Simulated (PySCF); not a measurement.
# r2SCAN/aug-cc-pVTZ run of Cl2 (chlorine)

What is the energy change on altering one bond length of Cl2 (chlorine) at r2SCAN/aug-cc-pVTZ? The job is set up through a Python script.

Program for the calculation: PySCF 2.14.0.

2 further runs of the same task are left out: 2 set aside as unsound or not needed.

**Experimental background.**

Molecular chlorine, $\mathrm{Cl_2}$: measured properties

Chlorine is a diatomic gas under ordinary conditions. The values below are compiled ones from reference works and describe the gaseous molecule.

Spectroscopy gives an equilibrium bond length of $0.1989\ \mathrm{nm}$ [7]. Another compilation has $1.99\ \text{Å}$ [2], and an old value from band spectra is $1.98\ \text{Å}$ [8]. The harmonic constant of the stretching vibration is listed as $559.7\ \mathrm{cm^{-1}}$ [2]. An older spectroscopic value of $564.9\ \mathrm{cm^{-1}}$ [7] is doubtful, since it lies above the usual harmonic constant of about $560\ \mathrm{cm^{-1}}$, and the observed fundamental is lower still.

The spectroscopic dissociation energy $D_0$ is $2.481\ \mathrm{eV}$ [7]. The bond dissociation energy at $298\ \mathrm{K}$, from thermochemical data, is $58.2\ \mathrm{kcal/mol}$ [5], or about $2.5\ \mathrm{eV}$; the same figure is also tabulated simply as the bond energy [6]. The value at $298\ \mathrm{K}$ is expected to exceed $D_0$ by about $0.04\ \mathrm{eV}$, because it includes the thermal enthalpy of the atoms and the molecule. A static calculation without spin-orbit coupling should give a well deeper than $D_0$ by roughly $0.1\ \mathrm{eV}$, about one third of it from zero-point energy and the rest from the spin-orbit lowering of the two free atoms.

The first ionization energy is given as $11.48 \pm 0.01\ \mathrm{eV}$ [1] and as $11.50\ \mathrm{eV}$ [2]. For the electron affinity there are two older values, $2.44\ \mathrm{eV}$ [13] and $2.5\ \mathrm{eV}$ [12]. Both are close to the accepted adiabatic affinity of about $2.4\ \mathrm{eV}$; the vertical affinity is much smaller, as the bond lengthens considerably in the anion.

The mean polarizability volume is $4.50\ \text{Å}^3$ from molar refraction [11]. Other compiled values are $4.6 \times 10^{-30}\ \mathrm{m^3}$ [10] and an older $46.1 \times 10^{-25}\ \mathrm{cm^3}$ [9], which agree with each other at about $4.6\ \text{Å}^3$.

The molar heat capacity of the gas at constant pressure is $34.13\ \mathrm{J\,K^{-1}\,mol^{-1}}$ at $288.15\ \mathrm{K}$ and $1\ \mathrm{atm}$ [4]. At constant volume it is $6.01\ \mathrm{cal\,K^{-1}\,mol^{-1}}$ at room temperature [3], slightly below the usual value of roughly $6.1$ in the same unit.

Sources

[1] a printed reference work, on ionization potentials of molecular species
[2] a printed reference work, on atomic polarizabilities and spectroscopic constants of diatomic molecules
[3] a printed reference work, on kinetic theory and specific heats of gases
[4] a printed reference work, on heat capacities of gases and energy equipartition
[5] a printed reference work, on bond dissociation energies of gaseous molecules
[6] a printed reference work, on lone pairs, electronegativity and diatomic bond energies
[7] a printed reference work, on molecular spectroscopy data for small molecules
[8] a printed reference work, on interatomic potentials and constants of diatomic molecules
[9] a printed reference work, on high-pressure gas chromatography with supercritical mobile phases
[10] a printed reference work, on induced dipole interactions and molecular polarizabilities
[11] a printed reference work, on dipole moments and polarizabilities of small molecules
[12] a printed reference work, on ionization and excitation processes in gas plasmas
[13] a printed reference work, on molecular dipole moments, polarizabilities and electron affinities

This is context; the session makes no direct comparison.

## (1) The structure to begin with

Cl2 has 2 atoms, charge 0, and is taken as a singlet. SMILES: `ClCl`. Geometry: relaxed at PBE0-D4/def2-TZVP.

Bond lengths: Cl1–Cl2 1.982 Å.

## (2) A single-point energy at r2SCAN/aug-cc-pVTZ

Input file calc.py:

```python
# ClCl
from pyscf import gto, dft

system = gto.M(
    atom='''
Cl     1.598122    -0.532147     0.819385
Cl    -1.598122     0.532147    -0.819385
''',
    verbose=4,
    max_memory=1860,
    spin=0,
    basis='aug-cc-pvtz',
    unit='bohr',
)

mf = dft.RKS(system, xc='r2scan')
mf.conv_tol = 1e-10
mf.grids.level = 5
mf.kernel()
if not mf.converged:
    mf = mf.newton().run(mf.mo_coeff, mf.mo_occ)

energy = mf.e_tot
print(f'total energy: {energy:.8f} hartree')
```

Command:

```console
$ OMP_NUM_THREADS=1 python calc.py
```

What it wrote:

```text
PySCF version 2.14.0

[INPUT] num. atoms = 2
[INPUT] num. electrons = 34
[INPUT] charge = 0
[INPUT] spin (= nelec alpha-beta = 2S) = 0
[INPUT] symmetry False subgroup None
[INPUT] Mole.unit = bohr
[INPUT] Symbol           X                Y                Z      unit          X                Y                Z       unit  Magmom
[INPUT]  1 Cl     0.845689742670  -0.281600065259   0.433599868970 AA    1.598122000000  -0.532147000000   0.819385000000 Bohr   0.0
[INPUT]  2 Cl    -0.845689742670   0.281600065259  -0.433599868970 AA   -1.598122000000   0.532147000000  -0.819385000000 Bohr   0.0

nuclear repulsion = 77.1441527183002
number of shells = 26
number of NR pGTOs = 150
number of NR cGTOs = 100
basis = aug-cc-pvtz
ecp = {}

******** <class 'pyscf.dft.rks.RKS'> ********
method = RKS
initial guess = minao
damping factor = 0
level_shift factor = 0
DIIS = <class 'pyscf.scf.diis.CDIIS'>
diis_start_cycle = 1
diis_space = 8
diis_damp = 0
SCF conv_tol = 1e-10
SCF conv_tol_grad = None
SCF max_cycles = 50
direct_scf = True
direct_scf_tol = 1e-13
XC library pyscf.dft.libxc version 7.0.0
    S. Lehtola, C. Steigemann, M. J.T. Oliveira, and M. A.L. Marques.,  SoftwareX 7, 1–5 (2018)
XC functionals = r2scan
    J. W. Furness, A. D. Kaplan, J. Ning, J. P. Perdew, and J. Sun.,  J. Phys. Chem. Lett. 11, 8208-8215 (2020)
    J. W. Furness, A. D. Kaplan, J. Ning, J. P. Perdew, and J. Sun.,  J. Phys. Chem. Lett. 11, 9248-9248 (2020)
    J. W. Furness, A. D. Kaplan, J. Ning, J. P. Perdew, and J. Sun.,  J. Phys. Chem. Lett. 11, 8208-8215 (2020)
    J. W. Furness, A. D. Kaplan, J. Ning, J. P. Perdew, and J. Sun.,  J. Phys. Chem. Lett. 11, 9248-9248 (2020)
radial grids:
    Treutler-Ahlrichs [JCP 102, 346 (1995); DOI:10.1063/1.469408] (M4) radial grids

becke partition: Becke, JCP 88, 2547 (1988); DOI:10.1063/1.454033
pruning grids: <function nwchem_prune>
grids dens level: 5
symmetrized grids: False
atomic radii adjust function: <function treutler_atomic_radii_adjust>
small_rho_cutoff = 0
Set gradient conv threshold to 1e-05
Initial guess from minao.
tot grids = 86096
init E= -920.506329590434
  HOMO = -0.300668664107107  LUMO = -0.156706602147855  gap/eV = 3.91741
cycle= 1 E= -920.338716462462  delta_E= 0.168  |g|= 0.107  |ddm|= 1.11
  HOMO = -0.275502867603641  LUMO = -0.147844164270167  gap/eV = 3.47377
cycle= 2 E= -920.340564716943  delta_E= -0.00185  |g|= 0.0402  |ddm|= 0.132
  HOMO = -0.278461355582626  LUMO = -0.147889078312533  gap/eV = 3.55305
cycle= 3 E= -920.340797819916  delta_E= -0.000233  |g|= 0.0243  |ddm|= 0.0378
  HOMO = -0.280106920307026  LUMO = -0.149413355658187  gap/eV = 3.55635
cycle= 4 E= -920.340952328286  delta_E= -0.000155  |g|= 0.00285  |ddm|= 0.0143
  HOMO = -0.279561193346637  LUMO = -0.148859592582118  gap/eV = 3.55657
cycle= 5 E= -920.340953912966  delta_E= -1.58e-06  |g|= 0.000353  |ddm|= 0.00212
  HOMO = -0.279651237330655  LUMO = -0.148955332278782  gap/eV = 3.55642
cycle= 6 E= -920.340953938069  delta_E= -2.51e-08  |g|= 2.97e-05  |ddm|= 0.0003
  HOMO = -0.279644577748774  LUMO = -0.148946610025085  gap/eV = 3.55647
cycle= 7 E= -920.340953938312  delta_E= -2.44e-10  |g|= 1.61e-06  |ddm|= 2.95e-05
  HOMO = -0.279645046423066  LUMO = -0.148947131971573  gap/eV = 3.55647
cycle= 8 E= -920.340953938308  delta_E= 4.55e-12  |g|= 4.26e-08  |ddm|= 2.19e-06
  HOMO = -0.27964504231229  LUMO = -0.148947128993641  gap/eV = 3.55647
Extra cycle  E= -920.34095393831  delta_E= -2.39e-12  |g|= 4.19e-08  |ddm|= 5.24e-08
converged SCF energy = -920.34095393831
total energy: -920.34095394 hartree
```

Wall time 13 s (1 thread of Arm Neoverse V1, shared host); peak memory 0.53 GiB.

## (3) The distorted shape

Input file start.xyz:

```xyz
2
Cl2
Cl     1.099410    -0.366084     0.563687
Cl    -0.845690     0.281600    -0.433600
```

Input file job.py:

```python
from pyscf import gto, dft

mol = gto.M(
    atom='start.xyz',
    spin=0,
    basis='aug-cc-pvtz',
    max_memory=1860,
    verbose=4,
)

mf = dft.RKS(mol, xc='r2scan')
mf.grids.level = 5
mf.conv_tol = 1e-10
mf.kernel()
if not mf.converged:
    mf = mf.newton().run(mf.mo_coeff, mf.mo_occ)

e_final = mf.e_tot
print('Final energy', e_final)
```

Command:

```console
$ OMP_NUM_THREADS=1 python job.py
```

What it wrote:

```text
PySCF version 2.14.0

[INPUT] num. atoms = 2
[INPUT] num. electrons = 34
[INPUT] charge = 0
[INPUT] spin (= nelec alpha-beta = 2S) = 0
[INPUT] symmetry False subgroup None
[INPUT] Mole.unit = angstrom
[INPUT] Symbol           X                Y                Z      unit          X                Y                Z       unit  Magmom
[INPUT]  1 Cl     1.099410000000  -0.366084000000   0.563687000000 AA    2.077583798608  -0.691798498585   1.065214049978 Bohr   0.0
[INPUT]  2 Cl    -0.845690000000   0.281600000000  -0.433600000000 AA   -1.598122486283   0.532146876678  -0.819385247611 Bohr   0.0

nuclear repulsion = 67.081404547683
number of shells = 26
number of NR pGTOs = 150
number of NR cGTOs = 100
basis = aug-cc-pvtz
ecp = {}

******** <class 'pyscf.dft.rks.RKS'> ********
method = RKS
initial guess = minao
damping factor = 0
level_shift factor = 0
DIIS = <class 'pyscf.scf.diis.CDIIS'>
diis_start_cycle = 1
diis_space = 8
diis_damp = 0
SCF conv_tol = 1e-10
SCF conv_tol_grad = None
SCF max_cycles = 50
direct_scf = True
direct_scf_tol = 1e-13
XC library pyscf.dft.libxc version 7.0.0
    S. Lehtola, C. Steigemann, M. J.T. Oliveira, and M. A.L. Marques.,  SoftwareX 7, 1–5 (2018)
XC functionals = r2scan
    J. W. Furness, A. D. Kaplan, J. Ning, J. P. Perdew, and J. Sun.,  J. Phys. Chem. Lett. 11, 8208-8215 (2020)
    J. W. Furness, A. D. Kaplan, J. Ning, J. P. Perdew, and J. Sun.,  J. Phys. Chem. Lett. 11, 9248-9248 (2020)
    J. W. Furness, A. D. Kaplan, J. Ning, J. P. Perdew, and J. Sun.,  J. Phys. Chem. Lett. 11, 8208-8215 (2020)
    J. W. Furness, A. D. Kaplan, J. Ning, J. P. Perdew, and J. Sun.,  J. Phys. Chem. Lett. 11, 9248-9248 (2020)
radial grids:
    Treutler-Ahlrichs [JCP 102, 346 (1995); DOI:10.1063/1.469408] (M4) radial grids

becke partition: Becke, JCP 88, 2547 (1988); DOI:10.1063/1.454033
pruning grids: <function nwchem_prune>
grids dens level: 5
symmetrized grids: False
atomic radii adjust function: <function treutler_atomic_radii_adjust>
small_rho_cutoff = 0
Set gradient conv threshold to 1e-05
[... 1 set-up line as earlier in the session ...]
tot grids = 86096
init E= -920.316056003696
  HOMO = -0.316528417835845  LUMO = -0.22742240150475  gap/eV = 2.42470
cycle= 1 E= -920.320734286878  delta_E= -0.00468  |g|= 0.111  |ddm|= 1.04
  HOMO = -0.298137712261416  LUMO = -0.230313279702263  gap/eV = 1.84560
cycle= 2 E= -920.322968519185  delta_E= -0.00223  |g|= 0.0303  |ddm|= 0.0918
  HOMO = -0.298866856753506  LUMO = -0.227378838500766  gap/eV = 1.94529
cycle= 3 E= -920.32306749752  delta_E= -9.9e-05  |g|= 0.0216  |ddm|= 0.0259
  HOMO = -0.300047205177696  LUMO = -0.228585622383974  gap/eV = 1.94457
cycle= 4 E= -920.32319656301  delta_E= -0.000129  |g|= 0.000707  |ddm|= 0.0113
  HOMO = -0.299934083664693  LUMO = -0.228485588357929  gap/eV = 1.94421
cycle= 5 E= -920.323196628182  delta_E= -6.52e-08  |g|= 0.000301  |ddm|= 0.000665
  HOMO = -0.30000706683595  LUMO = -0.228558035869264  gap/eV = 1.94423
cycle= 6 E= -920.323196644268  delta_E= -1.61e-08  |g|= 3.13e-05  |ddm|= 0.000229
  HOMO = -0.299999389629088  LUMO = -0.228548777257727  gap/eV = 1.94427
cycle= 7 E= -920.323196644518  delta_E= -2.5e-10  |g|= 1.88e-06  |ddm|= 2.72e-05
  HOMO = -0.299999830628878  LUMO = -0.228549279093529  gap/eV = 1.94427
cycle= 8 E= -920.323196644518  delta_E= 3.41e-13  |g|= 1.16e-07  |ddm|= 1.94e-06
  HOMO = -0.299999835032983  LUMO = -0.228549285632623  gap/eV = 1.94427
Extra cycle  E= -920.323196644516  delta_E= 1.82e-12  |g|= 1.44e-07  |ddm|= 1.47e-07
converged SCF energy = -920.323196644516
Final energy -920.3231966445163
```

Run time: 13 s. Hardware: 1 thread of Arm Neoverse V1, shared host; peak memory 0.53 GiB.

## (4) Summary of results

At r2SCAN/aug-cc-pVTZ:

```
                                                           quantity          value
                                          first shape: total energy  -920.34095 Eh
                                         first shape: dipole moment         0.00 D
                                           first shape: HOMO energy       -7.61 eV
                                           first shape: LUMO energy       -4.05 eV
                                         first shape: HOMO–LUMO gap        3.56 eV
                                      distorted shape: total energy  -920.32320 Eh
                                     distorted shape: dipole moment         0.00 D
                                       distorted shape: HOMO energy       -8.16 eV
                                       distorted shape: LUMO energy       -6.22 eV
                                     distorted shape: HOMO–LUMO gap        1.94 eV
energy change with the Cl1–Cl2 bond stretched from 1.982 to 2.280 Å       0.483 eV
```

**Reading.** With the Cl1–Cl2 bond stretched from 1.982 to 2.280 Å the energy rises by 0.48 eV (46.6 kJ/mol). The first shape isn't relaxed at this level, so the change isn't measured from a minimum.
